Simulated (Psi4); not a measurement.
**BF3 (SMILES FB(F)F): HF/6-311++G(3df,3pd) (density fitting, sweep point 9)**

What is the vertical singlet–triplet gap of BF3 at HF/6-311++G(3df,3pd) (density fitting, sweep point 9)? 

The results are computed with Psi4 1.11.

**What is known from experiment.**

Boron trifluoride is a planar molecule of $D_{3h}$ symmetry. A compiled B–F distance, obtained from electron diffraction and infrared data, is $1.313$ Å [8].

Compiled vibrational fundamentals for the isotopologue $^{10}$BF$_3$ are $888\ \mathrm{cm^{-1}}$ for $\nu_1$ ($A_1'$), $718\ \mathrm{cm^{-1}}$ for $\nu_2$ ($A_2''$), $1505\ \mathrm{cm^{-1}}$ for $\nu_3$ ($E'$) and $482\ \mathrm{cm^{-1}}$ for $\nu_4$ ($E'$) [6]. In absolute terms the boron mass matters most for $\nu_3$, which lies some $50\ \mathrm{cm^{-1}}$ lower in the more abundant $^{11}$BF$_3$, whereas $\nu_1$ leaves the boron atom at rest and is almost unaffected. Compared with a static calculation, vibrational averaging lengthens the bond by a few thousandths of an ångström, and anharmonicity places the fundamentals about 1–2 % below the harmonic wavenumbers.

The compiled enthalpy of formation of the gas from the elements is $-271.082\ \mathrm{kcal\,mol^{-1}}$ at 0 K [1] and $-1135.95 \pm 0.8\ \mathrm{kJ\,mol^{-1}}$ at 298.15 K [2]. The standard molar entropy of the gas at 298.15 K is given as $254.12\ \mathrm{J\,mol^{-1}\,K^{-1}}$ [5].

Compiled ionisation energies from ultraviolet photoelectron spectroscopy cover four bands. The first, assigned to $1a_2'$, has an adiabatic energy of $15.57 \pm 0.02$ eV and a vertical energy of $15.95 \pm 0.02$ eV [4]. In the same order, the values are $16.30 \pm 0.01$ and $16.67 \pm 0.01$ eV for $1e''$, $16.92 \pm 0.01$ and $17.14 \pm 0.01$ eV for $3e'$, and $18.98 \pm 0.01$ and $19.13 \pm 0.02$ eV for $1a_2''$ [4]. The assignment of the first three bands is disputed: another study gives them to $3e'$, $1a_2'$ and $1e''$, in that order [4]. The gap between adiabatic and vertical energies narrows from $0.38$ eV in the first band to $0.15$ eV in the last.

Vacuum-ultraviolet absorption was measured with synchrotron radiation on gas enriched in $^{10}$B, at pressures up to 101 kPa; the uncertainty of $\pm 0.25$ nm on each peak reflects the spectrometer resolution [3]. The absorption in this range is very weak. Peaks occur at $137.88$, $139.41$ and $140.76$ nm in one band, and at $154.56$, $157.37$ and $159.95$ nm in a second [3]. A third band has peaks at $193.97$, $195.59$, $197.04$, $198.62$, $200.16$, $201.70$ and $203.37$ nm, tentatively read as a vibrational series of a transition that changes the molecular symmetry [3]. Neighbouring peaks in this band are about $0.05$ eV apart; if the reading is right, they mark vibronic levels, and no single one gives the vertical excitation energy. At shorter wavelengths, earlier work quoted in the same paper found its longest-wavelength distinctive feature at 95 nm, with a peak cross section of 45 Mb [3].

The compiled average dipole polarizability of the ground state is $3.31 \times 10^{-24}\ \mathrm{cm^3}$ [7]. This is well above the usual electronic polarizability, about $2.4 \times 10^{-24}\ \mathrm{cm^3}$, and is unsuited to comparison with a purely electronic result.

Compiled nuclear magnetic resonance data give a $^{19}$F shift of $-131$ ppm relative to CFCl$_3$, a $^{11}$B shift of $10$ ppm relative to Et$_2$O·BF$_3$, and a one-bond $^{11}$B–$^{19}$F coupling of $15$ Hz [9].

Sources

[1] a printed reference work, on thermochemical data of barium, beryllium, bismuth, boron compounds
[2] a printed reference work, on standard thermochemical values of elements and compounds
[3] "High-resolution, vacuum-ultraviolet absorption spectrum of boron trifluoride" (2014, arXiv:1410.4737)
[4] a printed reference work, on ultraviolet photoelectron ionization energies of small molecules
[5] a printed reference work, on thermodynamic functions of common elements and compounds
[6] a printed reference work, on vibrational frequencies of planar XY3 molecules and ions
[7] a printed reference work, on average electric dipole polarizabilities of molecules
[8] a printed reference work, on gas-phase structures of small inorganic molecules
[9] a printed reference work, on NMR chemical shifts and coupling constants of heteronuclei

This is context; the session makes no direct comparison.

## (1) Starting point

BF3: 4 atoms, total charge 0, spin state singlet. As SMILES, `FB(F)F`. The coordinates come from a PBE0-D4/def2-TZVP relaxation.

Bond lengths: F1–B2 1.311 Å, B2–F3 1.311 Å, B2–F4 1.311 Å. Angles: F1–B2–F3 120.0°, F1–B2–F4 120.0°, F3–B2–F4 120.0°.

## (2) A single-point energy at HF/6-311++G(3df,3pd) (density fitting, sweep point 9)

The input, calc.dat:

```
memory 1600 MB

molecule {
  0 1
  F      0.543870     0.210740     1.174280
  B      0.000020     0.000000     0.000010
  F     -0.265170    -1.223510    -0.389620
  F     -0.278730     1.012770    -0.784660
  units angstrom
  symmetry c1
}

set basis 6-311++G(3df,3pd)
set reference rhf
set puream true
set scf_type df

energy("hf")
```

Run with:

```
psi4 calc.dat calc.out -n 1
```

calc.out, cut to the lines that bear on the results:

```text
[...]
  Running in c1 symmetry.
[...]
  Nuclear repulsion =  111.109146270774374
[...]
  Multiplicity = 1
[...]
  Nalpha       = 16
  Nbeta        = 16
[...]
    Number of basis functions: 156
[...]
   @DF-RHF iter   1:  -323.24436528987667   -9.98198e-01   3.18482e-03 DIIS/ADIIS
[...]
   @DF-RHF iter   7:  -323.31784962135146   -3.01440e-08   1.75095e-07 DIIS
[...]
    Orbital Energies [Eh]
    ---------------------
    Doubly Occupied:
       1A    -26.342259     2A    -26.342253     3A    -26.342229
       4A     -7.779322     5A     -1.688046     6A     -1.645137
       7A     -1.645128     8A     -0.860143     9A     -0.814728
      10A     -0.814722    11A     -0.764178    12A     -0.702127
      13A     -0.702124    14A     -0.688383    15A     -0.688377
      16A     -0.664389
[...]
  @DF-RHF Final Energy:  -323.31784962135146
   => Energetics <=
    Nuclear Repulsion Energy =            111.1091462707743744
    One-Electron Energy =                -671.8869088836634091
    Two-Electron Energy =                 237.4599129915376352
    Total Energy =                       -323.3178496213514563
[...]
 Multipole Moments:
 ------------------------------------------------------------------------------------
     Multipole            Electronic (a.u.)      Nuclear  (a.u.)        Total (a.u.)
 ------------------------------------------------------------------------------------
 L = 1.  Multiply by 2.5417464519 to convert [e a0] to [Debye]
 Dipole X            :          0.0000832           -0.0000102            0.0000730
 Dipole Y            :          0.0000025            0.0000000            0.0000025
 Dipole Z            :          0.0000398           -0.0000034            0.0000364
 Magnitude           :                                                    0.0000816
[...]
```

Wall time 3.3 s (1 thread of Intel Xeon at 2.70GHz, shared host); peak memory 0.27 GiB.

## (3) The triplet, same level

The input, job.dat:

```
memory 1.6 GB

molecule geom {
  0 3
  F      0.543870     0.210740     1.174280
  B      0.000020     0.000000     0.000010
  F     -0.265170    -1.223510    -0.389620
  F     -0.278730     1.012770    -0.784660
  symmetry c1
}

set basis 6-311++G(3df,3pd)
set reference uhf
set puream true
set scf_type df
set maxiter 100

e = energy("scf")
print_variables()
```

Run with:

```
psi4 -n 1 job.dat job.out
```

job.out, cut to the lines that bear on the results:

```text
[...]
  Running in c1 symmetry.
[...]
  Nuclear repulsion =  111.109146270774374
[...]
  Multiplicity = 3
[...]
  Nalpha       = 17
  Nbeta        = 15
[...]
    Number of basis functions: 156
[...]
   @DF-UHF iter   1:  -322.81612117200643   -5.69954e-01   1.80138e-03 ADIIS/DIIS
[...]
   @DF-UHF iter  12:  -322.86007471275673    3.83238e-07   4.23681e-07 DIIS
[...]
   @S^2 Observed:                2.050985667E+00
[...]
    Orbital Energies [Eh]
    ---------------------
    Alpha Occupied:
       1A    -26.426458     2A    -26.426441     3A    -26.426427
       4A     -7.694710     5A     -1.760906     6A     -1.723710
       7A     -1.723693     8A     -0.917856     9A     -0.882476
      10A     -0.882476    11A     -0.843967    12A     -0.792436
      13A     -0.792431    14A     -0.784593    15A     -0.784579
      16A     -0.783256    17A     -0.177337
    Alpha Virtual:
      18A      0.040889    19A      0.075782    20A      0.075782
      21A      0.085301    22A      0.192501    23A      0.266632
      24A      0.266632    25A      0.295297    26A      0.322316
[...]
  @DF-UHF Final Energy:  -322.86007471275673
   => Energetics <=
    Nuclear Repulsion Energy =            111.1091462707743744
    One-Electron Energy =                -670.4060316215113744
    Two-Electron Energy =                 236.4368106379803294
    Total Energy =                       -322.8600747127567274
  UHF NO Occupations:
  HONO-2 :   15  A 1.9891392
  HONO-1 :   16  A 1.0000000
[...]
 Multipole Moments:
 ------------------------------------------------------------------------------------
     Multipole            Electronic (a.u.)      Nuclear  (a.u.)        Total (a.u.)
 ------------------------------------------------------------------------------------
 L = 1.  Multiply by 2.5417464519 to convert [e a0] to [Debye]
 Dipole X            :         -0.0016798           -0.0000102           -0.0016900
 Dipole Y            :          0.0001313            0.0000000            0.0001313
 Dipole Z            :          0.0008588           -0.0000034            0.0008554
 Magnitude           :                                                    0.0018987
[...]
```

Wall time 4.5 s (1 thread of Intel Xeon at 2.70GHz, shared host); peak memory 0.27 GiB.

## (4) Outcome

At HF/6-311++G(3df,3pd) (density fitting, sweep point 9):

| quantity | value |
| --- | --- |
| singlet: total energy | -323.31785 Eh |
| singlet: dipole moment | 0.00 D |
| singlet: HOMO energy | -18.08 eV |
| singlet: LUMO energy | 1.40 eV |
| singlet: HOMO–LUMO gap | 19.48 eV |
| triplet: total energy | -322.86007 Eh |
| triplet: dipole moment | 0.00 D |
| triplet: HOMO energy (highest over α and β) | -4.83 eV |
| triplet: ⟨S²⟩ | 2.051 |
| vertical energy of the triplet above the singlet | 12.457 eV |

In words: At this shape the triplet lies 12.46 eV (1202 kJ/mol) above the singlet.
